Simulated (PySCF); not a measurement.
# C₃H₉N: fields and orbitals, part 3 of 3

For C₃H₉N, the scripts below analyse its density (charges, bond critical points, surface potential), see where an electron leaves and enters and measure its response to a uniform field.

PySCF 2.14.0; Gaussian basis, gas phase. Earlier steps stand in the parts before.

### Step 6. Response to an electric field (wB97X/def2-tzvp)

The input, input.py:

```python
import numpy as np
from pyscf import gto, scf, dft
from pyscf.scf import atom_ks, atom_hf
from scipy.linalg import block_diag

def solve(mol, dm0=None, hcore=None):
    mf = (dft.UKS if mol.spin else dft.RKS)(mol, xc='wb97x')
    mf.grids.level = 3
    mf = mf.density_fit(auxbasis='def2-universal-jkfit')
    mf.conv_tol, mf.max_cycle = 1e-8, 80
    if hcore is not None:
        mf.get_hcore = lambda *args: hcore
    mf.kernel(dm0)
    if not mf.converged:
        mf = mf.newton().run(mf.mo_coeff, mf.mo_occ, max_cycle=30)
    assert mf.converged, 'SCF not converged'
    return mf

mol = gto.M(atom='''
C     -1.34644     0.30115     0.06247
N     -0.00012     0.00001    -0.37403
C      0.41246    -1.31666     0.06246
C      0.93408     1.01550     0.06247
H     -1.64053     1.27301    -0.33117
H     -1.44422     0.32290     1.16034
H     -2.02644    -0.45325    -0.33112
H      0.44251    -1.41223     1.16033
H      1.40579    -1.52833    -0.33130
H     -0.28215    -2.05727    -0.33119
H      1.00181     1.08930     1.16034
H      1.92277     0.78426    -0.33118
H      0.62072     1.98158    -0.33128
''', basis='def2-tzvp', charge=0, spin=0, verbose=4)
field = np.array([0.004, 0.0, 0.0])  # atomic units
mol.set_common_orig(mol.atom_charges() @ mol.atom_coords() / mol.atom_charges().sum())
mf = solve(mol)
out = dict(dm0=mf.make_rdm1(), d0=mf.dip_moment(unit='AU'), e0=mf.e_tot)
for name, sign in (('p', 1), ('m', -1)):
    h = mf.get_hcore() + sign * np.einsum('x,xij->ij', field, mol.intor('int1e_r'))
    mi = solve(mol, mf.make_rdm1(), h)
    out.update({'dm' + name: mi.make_rdm1(), 'd' + name: mi.dip_moment(unit='AU'), 'e' + name: mi.e_tot})
# spherically averaged free atoms, for the promolecule
atm = atom_ks.get_atm_nrks(mol, xc='wb97x')
pro = block_diag(*[(atm[a[0]][2] * atm[a[0]][3]) @ atm[a[0]][2].T for a in mol._atom])
np.savez('result.npz', pro=pro, **out)
```

Launch:

```sh
$ OMP_NUM_THREADS=1 python input.py
```

What it wrote:

```text
[ENV] PYSCF_TMPDIR <dir>
[ENV] PYSCF_MAX_MEMORY 2200
[INPUT] verbose = 4
[INPUT] num. atoms = 13
[INPUT] num. electrons = 34
[INPUT] charge = 0
[INPUT] spin (= nelec alpha-beta = 2S) = 0
[INPUT] symmetry False subgroup None
[INPUT] Mole.unit = angstrom
[INPUT] Symbol           X                Y                Z      unit          X                Y                Z       unit  Magmom
[INPUT]  1 C     -1.346440000000   0.301150000000   0.062470000000 AA   -2.544402843159   0.569091022413   0.118051191002 Bohr   0.0
[INPUT]  2 N     -0.000120000000   0.000010000000  -0.374030000000 AA   -0.000226767135   0.000018897261  -0.706814262371 Bohr   0.0
[INPUT]  3 C      0.412460000000  -1.316660000000   0.062460000000 AA    0.779436437338  -2.488126799170   0.118032293740 Bohr   0.0
[INPUT]  4 C      0.934080000000   1.015500000000   0.062470000000 AA    1.765155378434   1.919016879496   0.118051191002 Bohr   0.0
[INPUT]  5 H     -1.640530000000   1.273010000000  -0.331170000000 AA   -3.100152399133   2.405640253833  -0.625820600672 Bohr   0.0
[INPUT]  6 H     -1.444220000000   0.322900000000   1.160340000000 AA   -2.729180263619   0.610192565622   2.192724811378 Bohr   0.0
[INPUT]  7 H     -2.026440000000  -0.453250000000  -0.331120000000 AA   -3.829416607864  -0.856518365959  -0.625726114366 Bohr   0.0
[INPUT]  8 H      0.442510000000  -1.412230000000   1.160330000000 AA    0.836222707381  -2.668727924895   2.192705914117 Bohr   0.0
[INPUT]  9 H      1.405790000000  -1.528330000000  -0.331300000000 AA    2.656558088652  -2.888125127957  -0.626066265068 Bohr   0.0
[INPUT] 10 H     -0.282150000000  -2.057270000000  -0.331190000000 AA   -0.533186226046  -3.887676864284  -0.625858395195 Bohr   0.0
[INPUT] 11 H      1.001810000000   1.089300000000   1.160340000000 AA    1.893146528851   2.058478667489   2.192724811378 Bohr   0.0
[INPUT] 12 H      1.922770000000   0.784260000000  -0.331180000000 AA    3.633508700530   1.482036610451  -0.625839497933 Bohr   0.0
[INPUT] 13 H      0.620720000000   1.981580000000  -0.331280000000 AA    1.172990800040   3.744643493916  -0.626028470546 Bohr   0.0

nuclear repulsion = 139.206428047432
number of shells = 80
number of NR pGTOs = 256
number of NR cGTOs = 178
basis = def2-tzvp
ecp = {}

******** <class 'pyscf.df.df_jk.DFRKS'> ********
method = DFRKS
initial guess = minao
damping factor = 0
level_shift factor = 0
DIIS = <class 'pyscf.scf.diis.CDIIS'>
diis_start_cycle = 1
diis_space = 8
diis_damp = 0
SCF conv_tol = 1e-08
SCF conv_tol_grad = None
SCF max_cycles = 80
direct_scf = False
XC library pyscf.dft.libxc version 7.0.0
    S. Lehtola, C. Steigemann, M. J.T. Oliveira, and M. A.L. Marques.,  SoftwareX 7, 1–5 (2018)
XC functionals = wb97x
    J.-D. Chai and M. Head-Gordon.,  J. Chem. Phys. 128, 084106 (2008)
radial grids:
    Treutler-Ahlrichs [JCP 102, 346 (1995); DOI:10.1063/1.469408] (M4) radial grids

becke partition: Becke, JCP 88, 2547 (1988); DOI:10.1063/1.454033
pruning grids: <function nwchem_prune at 0x74d8efc5f600>
grids dens level: 3
symmetrized grids: False
atomic radii adjust function: <function treutler_atomic_radii_adjust at 0x74d8efc5fba0>
small_rho_cutoff = 0
Set gradient conv threshold to 0.0001
Initial guess from minao.
tot grids = 144528
******** <class 'pyscf.df.df.DF'> ********
auxbasis = def2-universal-jkfit
******** <class 'pyscf.df.df.DF'> ********
auxbasis = auxmol.basis = def2-universal-jkfit
init E= -174.859594725446
  HOMO = -0.248177902537854  LUMO = 0.0621539869100829  gap/eV = 8.44456
cycle= 1 E= -174.474699342711  delta_E= 0.385  |g|= 0.225  |ddm|= 2.31
  HOMO = -0.282531738791214  LUMO = 0.113441335905897  gap/eV = 10.77498
cycle= 2 E= -174.484974120791  delta_E= -0.0103  |g|= 0.133  |ddm|= 0.298
  HOMO = -0.322689645848669  LUMO = 0.112554282557063  gap/eV = 11.84359
cycle= 3 E= -174.488115631759  delta_E= -0.00314  |g|= 0.0496  |ddm|= 0.108
  HOMO = -0.314318358222891  LUMO = 0.113642020883304  gap/eV = 11.64540
cycle= 4 E= -174.48861761929  delta_E= -0.000502  |g|= 0.0077  |ddm|= 0.0409
  HOMO = -0.314457413112088  LUMO = 0.113890956326664  gap/eV = 11.65595
cycle= 5 E= -174.488636769669  delta_E= -1.92e-05  |g|= 0.00174  |ddm|= 0.0143
  HOMO = -0.314456675852654  LUMO = 0.113926610886416  gap/eV = 11.65690
cycle= 6 E= -174.488638327284  delta_E= -1.56e-06  |g|= 0.000551  |ddm|= 0.00518
  HOMO = -0.314389345913554  LUMO = 0.113970376483664  gap/eV = 11.65626
cycle= 7 E= -174.488638538894  delta_E= -2.12e-07  |g|= 0.000212  |ddm|= 0.00232
  HOMO = -0.314425248895219  LUMO = 0.113958896459565  gap/eV = 11.65693
cycle= 8 E= -174.488638572499  delta_E= -3.36e-08  |g|= 4.6e-05  |ddm|= 0.000975
  HOMO = -0.314426753406813  LUMO = 0.113958951789961  gap/eV = 11.65697
cycle= 9 E= -174.488638574639  delta_E= -2.14e-09  |g|= 7.34e-06  |ddm|= 0.000269
  HOMO = -0.314426663808881  LUMO = 0.1139582593119  gap/eV = 11.65695
Extra cycle  E= -174.488638574703  delta_E= -6.41e-11  |g|= 3.53e-06  |ddm|= 5.03e-05
converged SCF energy = -174.488638574703
Dipole moment(X, Y, Z, A.U.):  0.00017, -0.00012,  0.22164

******** <class 'pyscf.df.df_jk.DFRKS'> ********
method = DFRKS
initial guess = minao
damping factor = 0
level_shift factor = 0
DIIS = <class 'pyscf.scf.diis.CDIIS'>
diis_start_cycle = 1
diis_space = 8
diis_damp = 0
SCF conv_tol = 1e-08
SCF conv_tol_grad = None
SCF max_cycles = 80
direct_scf = False
XC library pyscf.dft.libxc version 7.0.0
    S. Lehtola, C. Steigemann, M. J.T. Oliveira, and M. A.L. Marques.,  SoftwareX 7, 1–5 (2018)
XC functionals = wb97x
    J.-D. Chai and M. Head-Gordon.,  J. Chem. Phys. 128, 084106 (2008)
radial grids:
    Treutler-Ahlrichs [JCP 102, 346 (1995); DOI:10.1063/1.469408] (M4) radial grids

becke partition: Becke, JCP 88, 2547 (1988); DOI:10.1063/1.454033
pruning grids: <function nwchem_prune at 0x74d8efc5f600>
grids dens level: 3
symmetrized grids: False
atomic radii adjust function: <function treutler_atomic_radii_adjust at 0x74d8efc5fba0>
small_rho_cutoff = 0
Overwritten attributes  get_hcore  of <class 'pyscf.df.df_jk.DFRKS'>
Set gradient conv threshold to 0.0001
tot grids = 144528
******** <class 'pyscf.df.df.DF'> ********
auxbasis = def2-universal-jkfit
******** <class 'pyscf.df.df.DF'> ********
auxbasis = auxmol.basis = def2-universal-jkfit
init E= -174.488639271375
  HOMO = -0.314364385198758  LUMO = 0.111447428617033  gap/eV = 11.58693
cycle= 1 E= -174.489000694666  delta_E= -0.000361  |g|= 0.00844  |ddm|= 0.0854
  HOMO = -0.314485310993419  LUMO = 0.11225386623871  gap/eV = 11.61216
cycle= 2 E= -174.489023414025  delta_E= -2.27e-05  |g|= 0.0048  |ddm|= 0.0189
  HOMO = -0.314447654454035  LUMO = 0.112121888260091  gap/eV = 11.60755
cycle= 3 E= -174.489028880818  delta_E= -5.47e-06  |g|= 0.00109  |ddm|= 0.00584
  HOMO = -0.314473385007645  LUMO = 0.112114348277288  gap/eV = 11.60804
cycle= 4 E= -174.489029470686  delta_E= -5.9e-07  |g|= 0.000371  |ddm|= 0.00405
  HOMO = -0.314462385141177  LUMO = 0.112111826833328  gap/eV = 11.60768
cycle= 5 E= -174.489029531322  delta_E= -6.06e-08  |g|= 4.88e-05  |ddm|= 0.00167
  HOMO = -0.314472522467405  LUMO = 0.112111001596055  gap/eV = 11.60793
cycle= 6 E= -174.489029532115  delta_E= -7.93e-10  |g|= 2.6e-05  |ddm|= 0.000173
  HOMO = -0.314463407974458  LUMO = 0.112110774906853  gap/eV = 11.60767
Extra cycle  E= -174.489029532162  delta_E= -4.79e-11  |g|= 2.6e-05  |ddm|= 5.6e-05
converged SCF energy = -174.489029532162
Dipole moment(X, Y, Z, A.U.):  0.19530, -0.00005,  0.22157

******** <class 'pyscf.df.df_jk.DFRKS'> ********
method = DFRKS
initial guess = minao
damping factor = 0
level_shift factor = 0
DIIS = <class 'pyscf.scf.diis.CDIIS'>
diis_start_cycle = 1
diis_space = 8
diis_damp = 0
SCF conv_tol = 1e-08
SCF conv_tol_grad = None
SCF max_cycles = 80
direct_scf = False
XC library pyscf.dft.libxc version 7.0.0
    S. Lehtola, C. Steigemann, M. J.T. Oliveira, and M. A.L. Marques.,  SoftwareX 7, 1–5 (2018)
XC functionals = wb97x
    J.-D. Chai and M. Head-Gordon.,  J. Chem. Phys. 128, 084106 (2008)
radial grids:
    Treutler-Ahlrichs [JCP 102, 346 (1995); DOI:10.1063/1.469408] (M4) radial grids

becke partition: Becke, JCP 88, 2547 (1988); DOI:10.1063/1.454033
pruning grids: <function nwchem_prune at 0x74d8efc5f600>
grids dens level: 3
symmetrized grids: False
atomic radii adjust function: <function treutler_atomic_radii_adjust at 0x74d8efc5fba0>
small_rho_cutoff = 0
Set gradient conv threshold to 0.0001
tot grids = 144528
******** <class 'pyscf.df.df.DF'> ********
auxbasis = def2-universal-jkfit
******** <class 'pyscf.df.df.DF'> ********
auxbasis = auxmol.basis = def2-universal-jkfit
init E= -174.488637878031
  HOMO = -0.314356720831775  LUMO = 0.111470794076098  gap/eV = 11.58736
cycle= 1 E= -174.488999509993  delta_E= -0.000362  |g|= 0.00842  |ddm|= 0.0858
  HOMO = -0.314483331739773  LUMO = 0.112285585442898  gap/eV = 11.61297
cycle= 2 E= -174.489022333686  delta_E= -2.28e-05  |g|= 0.00476  |ddm|= 0.0192
  HOMO = -0.314443741419311  LUMO = 0.112149746308241  gap/eV = 11.60820
cycle= 3 E= -174.48902771691  delta_E= -5.38e-06  |g|= 0.00109  |ddm|= 0.00593
  HOMO = -0.314470777374424  LUMO = 0.11213903626998  gap/eV = 11.60864
cycle= 4 E= -174.489028308226  delta_E= -5.91e-07  |g|= 0.000372  |ddm|= 0.00414
  HOMO = -0.314458773508306  LUMO = 0.112137162179224  gap/eV = 11.60827
cycle= 5 E= -174.489028369715  delta_E= -6.15e-08  |g|= 5.07e-05  |ddm|= 0.00172
  HOMO = -0.314469594091079  LUMO = 0.112136138632657  gap/eV = 11.60853
cycle= 6 E= -174.489028370557  delta_E= -8.42e-10  |g|= 2.74e-05  |ddm|= 0.000181
  HOMO = -0.314459965930318  LUMO = 0.112135925812716  gap/eV = 11.60827
Extra cycle  E= -174.489028370609  delta_E= -5.18e-11  |g|= 2.74e-05  |ddm|= 5.79e-05
converged SCF energy = -174.489028370609
Dipole moment(X, Y, Z, A.U.): -0.19513, -0.00005,  0.22159
Spherically averaged atomic KS for {'H', 'N', 'C'}

******** <class 'pyscf.scf.atom_ks.AtomSphAverageRKS'> ********
method = AtomSphAverageRKS
initial guess = vsap
damping factor = 0
level_shift factor = 0
diis_start_cycle = 1
diis_space = 12
SCF conv_tol = 1e-09
SCF conv_tol_grad = None
SCF max_cycles = 50
direct_scf = True
direct_scf_tol = 1e-13
XC library pyscf.dft.libxc version 7.0.0
    S. Lehtola, C. Steigemann, M. J.T. Oliveira, and M. A.L. Marques.,  SoftwareX 7, 1–5 (2018)
XC functionals = wb97x
    J.-D. Chai and M. Head-Gordon.,  J. Chem. Phys. 128, 084106 (2008)
radial grids:
    Treutler-Ahlrichs [JCP 102, 346 (1995); DOI:10.1063/1.469408] (M4) radial grids

becke partition: Becke, JCP 88, 2547 (1988); DOI:10.1063/1.454033
pruning grids: <function nwchem_prune at 0x74d8efc5f600>
grids dens level: 3
symmetrized grids: False
atomic radii adjust function: <function treutler_atomic_radii_adjust at 0x74d8efc5fba0>
User specified grid scheme (100, 434)
small_rho_cutoff = 0
Set gradient conv threshold to 3.16228e-05
tot grids = 24752
init E= 101.644640200875
cycle= 1 E= 101.614517612363  delta_E= -0.0301  |g|=    0  |ddm|= 0.45
cycle= 2 E= 101.608863912959  delta_E= -0.00565  |g|=    0  |ddm|= 0.19
cycle= 3 E= 101.607638285131  delta_E= -0.00123  |g|=    0  |ddm|= 0.0821
cycle= 4 E= 101.607369228435  delta_E= -0.000269  |g|=    0  |ddm|= 0.0393
cycle= 5 E= 101.607310030953  delta_E= -5.92e-05  |g|=    0  |ddm|= 0.0182
cycle= 6 E= 101.607296987638  delta_E= -1.3e-05  |g|=    0  |ddm|= 0.00858
cycle= 7 E= 101.60729411355  delta_E= -2.87e-06  |g|=    0  |ddm|= 0.00402
cycle= 8 E= 101.607293480134  delta_E= -6.33e-07  |g|=    0  |ddm|= 0.00189
cycle= 9 E= 101.607293340539  delta_E= -1.4e-07  |g|=    0  |ddm|= 0.000886
cycle= 10 E= 101.607293309774  delta_E= -3.08e-08  |g|=    0  |ddm|= 0.000416
cycle= 11 E= 101.607293302994  delta_E= -6.78e-09  |g|=    0  |ddm|= 0.000195
cycle= 12 E= 101.6072933015  delta_E= -1.49e-09  |g|=    0  |ddm|= 9.17e-05
cycle= 13 E= 101.607293301089  delta_E= -4.11e-10  |g|=    0  |ddm|= 2.44e-05
Extra cycle  E= 101.60729330108  delta_E= -8.98e-12  |g|=    0  |ddm|= 7.13e-06
Atomic HF for atom  C  converged. SCF energy = 101.60729330108

******** <class 'pyscf.scf.atom_ks.AtomSphAverageRKS'> ********
method = AtomSphAverageRKS
initial guess = vsap
damping factor = 0
level_shift factor = 0
diis_start_cycle = 1
diis_space = 12
SCF conv_tol = 1e-09
SCF conv_tol_grad = None
SCF max_cycles = 50
direct_scf = True
direct_scf_tol = 1e-13
XC library pyscf.dft.libxc version 7.0.0
    S. Lehtola, C. Steigemann, M. J.T. Oliveira, and M. A.L. Marques.,  SoftwareX 7, 1–5 (2018)
XC functionals = wb97x
    J.-D. Chai and M. Head-Gordon.,  J. Chem. Phys. 128, 084106 (2008)
radial grids:
    Treutler-Ahlrichs [JCP 102, 346 (1995); DOI:10.1063/1.469408] (M4) radial grids

becke partition: Becke, JCP 88, 2547 (1988); DOI:10.1063/1.454033
pruning grids: <function nwchem_prune at 0x74d8efc5f600>
grids dens level: 3
symmetrized grids: False
atomic radii adjust function: <function treutler_atomic_radii_adjust at 0x74d8efc5fba0>
User specified grid scheme (100, 434)
small_rho_cutoff = 0
Set gradient conv threshold to 3.16228e-05
tot grids = 24536
init E= 84.9900509667143
cycle= 1 E= 84.9796338613374  delta_E= -0.0104  |g|=    0  |ddm|= 0.232
cycle= 2 E= 84.9772148603802  delta_E= -0.00242  |g|=    0  |ddm|= 0.114
cycle= 3 E= 84.9760448872852  delta_E= -0.00117  |g|=    0  |ddm|= 0.0587
cycle= 4 E= 84.9759408179578  delta_E= -0.000104  |g|=    0  |ddm|= 0.0241
cycle= 5 E= 84.9758897577783  delta_E= -5.11e-05  |g|=    0  |ddm|= 0.0121
cycle= 6 E= 84.9758855056208  delta_E= -4.25e-06  |g|=    0  |ddm|= 0.00488
cycle= 7 E= 84.9758834183387  delta_E= -2.09e-06  |g|=    0  |ddm|= 0.00244
cycle= 8 E= 84.9758832455615  delta_E= -1.73e-07  |g|=    0  |ddm|= 0.000984
cycle= 9 E= 84.9758831607541  delta_E= -8.48e-08  |g|=    0  |ddm|= 0.000492
cycle= 10 E= 84.9758831537394  delta_E= -7.01e-09  |g|=    0  |ddm|= 0.000198
cycle= 11 E= 84.9758831502963  delta_E= -3.44e-09  |g|=    0  |ddm|= 9.92e-05
cycle= 12 E= 84.9758831498973  delta_E= -3.99e-10  |g|=    0  |ddm|= 1.72e-05
Extra cycle  E= 84.9758831498693  delta_E= -2.8e-11  |g|=    0  |ddm|= 1.25e-05
Atomic HF for atom  N  converged. SCF energy = 84.9758831498693

******** <class 'pyscf.scf.atom_ks.AtomSphAverageRKS'> ********
method = AtomSphAverageRKS
initial guess = vsap
damping factor = 0
level_shift factor = 0
diis_start_cycle = 1
diis_space = 12
SCF conv_tol = 1e-09
SCF conv_tol_grad = None
SCF max_cycles = 50
direct_scf = True
direct_scf_tol = 1e-13
XC library pyscf.dft.libxc version 7.0.0
    S. Lehtola, C. Steigemann, M. J.T. Oliveira, and M. A.L. Marques.,  SoftwareX 7, 1–5 (2018)
XC functionals = wb97x
    J.-D. Chai and M. Head-Gordon.,  J. Chem. Phys. 128, 084106 (2008)
radial grids:
    Treutler-Ahlrichs [JCP 102, 346 (1995); DOI:10.1063/1.469408] (M4) radial grids

becke partition: Becke, JCP 88, 2547 (1988); DOI:10.1063/1.454033
pruning grids: <function nwchem_prune at 0x74d8efc5f600>
grids dens level: 3
symmetrized grids: False
atomic radii adjust function: <function treutler_atomic_radii_adjust at 0x74d8efc5fba0>
User specified grid scheme (100, 434)
small_rho_cutoff = 0
Set gradient conv threshold to 3.16228e-05
tot grids = 26240
init E= 138.822560723785
cycle= 1 E= 138.814594916123  delta_E= -0.00797  |g|=    0  |ddm|= 0.202
cycle= 2 E= 138.814555063226  delta_E= -3.99e-05  |g|=    0  |ddm|= 0.0169
cycle= 3 E= 138.814554093479  delta_E= -9.7e-07  |g|=    0  |ddm|= 0.0026
cycle= 4 E= 138.814554069117  delta_E= -2.44e-08  |g|=    0  |ddm|= 0.000412
cycle= 5 E= 138.814554068502  delta_E= -6.15e-10  |g|=    0  |ddm|= 6.54e-05
Extra cycle  E= 138.814554068486  delta_E= -1.55e-11  |g|=    0  |ddm|= 1.04e-05
Atomic HF for atom  H  converged. SCF energy = 138.814554068486
```

It took 46 s on 1 thread of Intel Xeon Platinum 8259CL at 2.50GHz (Skylake/Cascade Lake), shared host; peak memory 0.88 GiB.

### Step 7. What the saved matrices give

Change of the density in a field of 0.21 V/Å.

The induced dipole is 0.50 D (along the field); α along this axis, from the fields in both directions, is 49 bohr³ (7.2 Å³).

Electrons gather most on H7 (Hirshfeld charge changes by −0.006 e) and leave H9 and H12 alike most (+0.008 e); 0.051 electrons are displaced in all.

### Step 8. Results

What follows sums up all 3 parts.

| quantity | value |
| --- | --- |
| dipole moment (wB97X/def2-tzvp) | 0.56 D |
| HOMO, LUMO (wB97X/def2-tzvp) | -8.56, 3.10 eV |
| vertical ionisation energy (wB97X/def2-tzvp) | 8.40 eV |
| polarisability along the field (wB97X/def2-tzvp) | 48.8 bohr³ |

What this shows: At wB97X/def2-tzvp: The highest Hirshfeld charge is on H5, H7, H9, H10, H12 and H13 (+0.04 e), the lowest on N2 (−0.11 e). Measured dipole moment of C3H9N: 0.612 D (quoted in “A Combined Experimental/Quantum-Chemical Study of Tetrel, Pnictogen, and Chalcogen Bonds of Linear Triatomic Molecules”, 2021, pmc:8623034). This calculation gives 0.56 D (-0.05 D). The geometry is from GFN2-xTB, and vibration is left out. The ionisation energy from two SCF runs, 8.40 eV, lies 0.2 eV below −ε(HOMO) = 8.56 eV of the same level, wB97X/def2-tzvp. The geometry was not optimised at these levels.
